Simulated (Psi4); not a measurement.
**B3LYP/def2-TZVPD (core potential, sweep point 6) run of FTl (TlF)**

Aim: the vertical singlet–triplet gap of FTl (TlF) at B3LYP/def2-TZVPD (core potential, sweep point 6), from 2 runs. Input form: a Python script.

The results are computed with Psi4 1.11.

**What is known from experiment.**

The equilibrium bond length of the X ¹Σ⁺ ground state is 2.0844 Å, obtained from the spectroscopic Dunham coefficient Y₀₁ taken as an effective rotational constant [5]; a compiled value is 2.084 Å [4]. The compiled rotational constant B_e is 0.22315 cm⁻¹ [4]. In the excited B ³Π₁ state the bond is about 0.010 Å shorter, at 2.0740 ± 0.0005 Å, a value quoted from earlier work that fitted one potential to levels of both e and f parity [5]. Compiled harmonic wavenumbers for the ground state are 477.3 cm⁻¹ for the ²⁰⁵Tl species [6] and 477 cm⁻¹ [4].

The compiled gas-phase dipole moment is 4.23 ± 0.04 D [2]. For the B ³Π₁ state of ²⁰⁵Tl¹⁹F, a moment of 2.28 ± 0.07 D was inferred from Stark shifts of hyperfine levels, seen by laser-induced fluorescence in a cryogenic buffer-gas beam [1]. Fluorescence excitation of a molecular beam from an oven at 415–460 °C was strongest at 271.7 nm, where a broad-band laser drives many low-rotational Q-branch lines of the X (v=0) to B (v′=0) transition at once [5]. This marks a 0–0 band, not a vertical excitation energy. A compiled absorption wavelength of 224 nm [7] lies much higher in energy and probably belongs to another electronic transition.

Compiled dissociation energies are 441 kJ/mol for D₀ of the ²⁰⁵Tl species [6], 439 kJ/mol [8] and, from an older compilation, 4.4 eV [7], which is lower by roughly 15 kJ/mol. Relative to a static, scalar-relativistic well depth, D₀ is reduced by about 3 kJ/mol of zero-point energy and by roughly 60 kJ/mol through the spin–orbit lowering of the free thallium atom. The compiled standard enthalpy of formation of the gas is −182.4 kJ/mol [3].

Sources

[1] "Measurement of the molecular dipole moment and the hyperfine and $\Lambda$-doublet splittings of the $B^3\Pi_1$ state of thallium fluoride" (2020, arXiv:2007.16101)
[2] a printed reference work, on gas-phase electric dipole moments of inorganic molecules
[3] a printed reference work, on standard thermodynamic properties of inorganic and organic substances
[4] a printed reference work, on spectroscopic constants of diatomic molecules
[5] "On the Prospects for Laser Cooling of TlF" (2011, arXiv:1110.3748)
[6] a printed reference work, on Group 13 diatomic hydrides and halides
[7] a printed reference work, on molecular absorption spectrometry of diatomic metal halides
[8] a printed reference work, on melting points, boiling points and bond dissociation energies

This is context; the session makes no direct comparison.

## Step 1: Starting point

FTl has 2 atoms, charge 0, and is taken as a singlet. As SMILES, `[F][Tl]`. The bond length is the measured one.

Bond lengths: F1–Tl2 2.084 Å.

## Step 2: The energy at B3LYP/def2-TZVPD (core potential, sweep point 6)

job.py

```python
import psi4

psi4.set_memory(1600000000)
psi4.set_num_threads(1)
psi4.set_output_file('psi4.out', False)

molecule = psi4.geometry("""
F      0.00000000     0.00000000     0.00000000
Tl     0.00000000     0.00000000     3.93901694
units bohr
symmetry c1
""")

psi4.set_options({
    'reference': 'rks',
    'puream': True,
    'scf_type': 'pk',
    'dft_radial_points': 99,
    'dft_spherical_points': 590,
})

E = psi4.energy("b3lyp/def2-TZVPD")
print(f'b3lyp/def2-TZVPD energy: {E:.10f} Eh')
for k, v in sorted(psi4.core.scalar_variables().items()):
    print(f'{k:45s} {v:18.10f}')
```

Started as:

```bash
$ python job.py
```

psi4.out (excerpt; [...] marks lines left out):

```text
[...]
    !!!  WARNING: ECP capability is in beta. Please check occupations closely.  !!!
[...]
  Running in c1 symmetry.
[...]
  Nuclear repulsion =   47.981514900517290
[...]
  Multiplicity = 1
[...]
  Nalpha       = 15
  Nbeta        = 15
[...]
    Number of basis functions: 96
[...]
   @RKS iter   1:  -272.31318419466680   -9.76081e-01   7.72637e-03 ADIIS/DIIS
[...]
   @RKS iter   9:  -272.52777297949376   -5.13637e-09   1.85594e-07 DIIS
[...]
    Orbital Energies [Eh]
    ---------------------
    Doubly Occupied:
       1A    -24.570690     2A     -5.015981     3A     -2.990782
       4A     -2.990782     5A     -2.981671     6A     -1.051891
       7A     -0.647340     8A     -0.647340     9A     -0.639608
      10A     -0.639608    11A     -0.637507    12A     -0.415230
      13A     -0.321197    14A     -0.321197    15A     -0.286961
[...]
  @RKS Final Energy:  -272.52777297949376
   => Energetics <=
    Nuclear Repulsion Energy =             47.9815149005172898
    One-Electron Energy =                -537.9912661292212306
    Two-Electron Energy =                 238.2001878583585608
    DFT Exchange-Correlation Energy =     -20.7182096091484240
    Empirical Dispersion Energy =           0.0000000000000000
    VV10 Nonlocal Energy =                  0.0000000000000000
    Total Energy =                       -272.5277729794937613
[...]
 Multipole Moments:
 ------------------------------------------------------------------------------------
     Multipole            Electronic (a.u.)      Nuclear  (a.u.)        Total (a.u.)
 ------------------------------------------------------------------------------------
 L = 1.  Multiply by 2.5417464519 to convert [e a0] to [Debye]
 Dipole X            :         -0.0000357            0.0000000           -0.0000357
 Dipole Y            :         -0.0000188            0.0000000           -0.0000188
 Dipole Z            :         27.0431854          -25.4273878            1.6157976
 Magnitude           :                                                    1.6157976
[...]
```

Standard output:

```text
b3lyp/def2-TZVPD energy: -272.5277729795 Eh
CURRENT ENERGY                                   -272.5277729795
CURRENT REFERENCE ENERGY                         -272.5277729795
DD SOLVATION ENERGY                                 0.0000000000
DFT FUNCTIONAL TOTAL ENERGY                      -272.5277729795
DFT TOTAL ENERGY                                 -272.5277729795
DFT VV10 ENERGY                                     0.0000000000
DFT XC ENERGY                                     -20.7182096091
GRID ELECTRONS ALPHA                               15.0000008444
GRID ELECTRONS BETA                                15.0000008444
GRID ELECTRONS TOTAL                               30.0000016888
NUCLEAR REPULSION ENERGY                           47.9815149005
ONE-ELECTRON ENERGY                              -537.9912661292
PCM POLARIZATION ENERGY                             0.0000000000
PE ENERGY                                           0.0000000000
SCF ITERATION ENERGY                             -272.5277729795
SCF ITERATIONS                                      9.0000000000
SCF TOTAL ENERGY                                 -272.5277729795
TWO-ELECTRON ENERGY                               238.2001878584
XC GRID RADIAL POINTS                              99.0000000000
XC GRID SPHERICAL POINTS                          590.0000000000
XC GRID TOTAL POINTS                           111428.0000000000
```

Wall time 4.8 s (1 thread of Intel Xeon 6975P-C (Granite Rapids), shared host); peak memory 0.64 GiB.

## Step 3: The triplet at the same level

ftl.py

```python
import psi4

psi4.set_memory(1600000000)
psi4.set_num_threads(1)
psi4.set_output_file('run.log', False)

molecule = psi4.geometry("""
0 3
F      0.00000000     0.00000000     0.00000000
Tl     0.00000000     0.00000000     3.93901694
units au
symmetry c1
""")

psi4.set_options({
    'basis': 'def2-TZVPD',
    'reference': 'uks',
    'puream': True,
    'scf_type': 'pk',
    'dft_radial_points': 99,
    'dft_spherical_points': 590,
    'maxiter': 150,
})

e = psi4.energy("b3lyp", molecule=molecule)
print('E =', round(e, 9))
```

Started as:

```bash
$ python ftl.py
```

run.log (excerpt; [...] marks lines left out):

```text
[...]
    !!!  WARNING: ECP capability is in beta. Please check occupations closely.  !!!
[...]
  Running in c1 symmetry.
[...]
  Nuclear repulsion =   47.981514900517290
[...]
  Multiplicity = 3
[...]
  Nalpha       = 16
  Nbeta        = 14
[...]
    Number of basis functions: 96
[...]
   @UKS iter   1:  -272.20389458656103   -8.66792e-01   6.21262e-03 ADIIS/DIIS
[...]
   @UKS iter  10:  -272.35784824736589   -6.09542e-08   3.82436e-07 DIIS
[...]
   @S^2 Observed:                2.007486247E+00
[...]
    Orbital Energies [Eh]
    ---------------------
    Alpha Occupied:
       1A    -24.697536     2A     -5.050506     3A     -3.025308
       4A     -3.024374     5A     -3.015581     6A     -1.171063
       7A     -0.688559     8A     -0.682329     9A     -0.673502
      10A     -0.672104    11A     -0.670555    12A     -0.500992
      13A     -0.421758    14A     -0.421340    15A     -0.373317
      16A     -0.134500
    Alpha Virtual:
      17A     -0.088786    18A     -0.035412    19A     -0.001131
      20A      0.044201    21A      0.049112    22A      0.049687
      23A      0.055488    24A      0.058310    25A      0.067082
[...]
  @UKS Final Energy:  -272.35784824736589
   => Energetics <=
    Nuclear Repulsion Energy =             47.9815149005172898
    One-Electron Energy =                -536.3122430983512459
    Two-Electron Energy =                 236.6169333728264803
    DFT Exchange-Correlation Energy =     -20.6440534223584393
    Empirical Dispersion Energy =           0.0000000000000000
    VV10 Nonlocal Energy =                  0.0000000000000000
    Total Energy =                       -272.3578482473658937
[...]
 Multipole Moments:
 ------------------------------------------------------------------------------------
     Multipole            Electronic (a.u.)      Nuclear  (a.u.)        Total (a.u.)
 ------------------------------------------------------------------------------------
 L = 1.  Multiply by 2.5417464519 to convert [e a0] to [Debye]
 Dipole X            :         -0.0000067            0.0000000           -0.0000067
 Dipole Y            :         -0.0000038            0.0000000           -0.0000038
 Dipole Z            :         26.2565126          -25.4273878            0.8291249
 Magnitude           :                                                    0.8291249
[...]
```

Standard output:

```text
E = -272.357848247
```

It took 6.9 s on 1 thread of Intel Xeon 6975P-C (Granite Rapids), shared host; peak memory 0.64 GiB.

## Step 4: Summary of results

Level: B3LYP/def2-TZVPD (core potential, sweep point 6).

| quantity | value |
| --- | --- |
| singlet: total energy | -272.52777 Eh |
| singlet: dipole moment | 4.11 D |
| singlet: HOMO energy | -7.81 eV |
| singlet: LUMO energy | -1.88 eV |
| singlet: HOMO–LUMO gap | 5.93 eV |
| triplet: total energy | -272.35785 Eh |
| triplet: dipole moment | 2.11 D |
| triplet: HOMO energy (highest over α and β) | -3.66 eV |
| triplet: ⟨S²⟩ | 2.007 |
| vertical energy of the triplet above the singlet | 4.624 eV |

In words: At this shape the triplet lies 4.62 eV (446 kJ/mol) above the singlet.
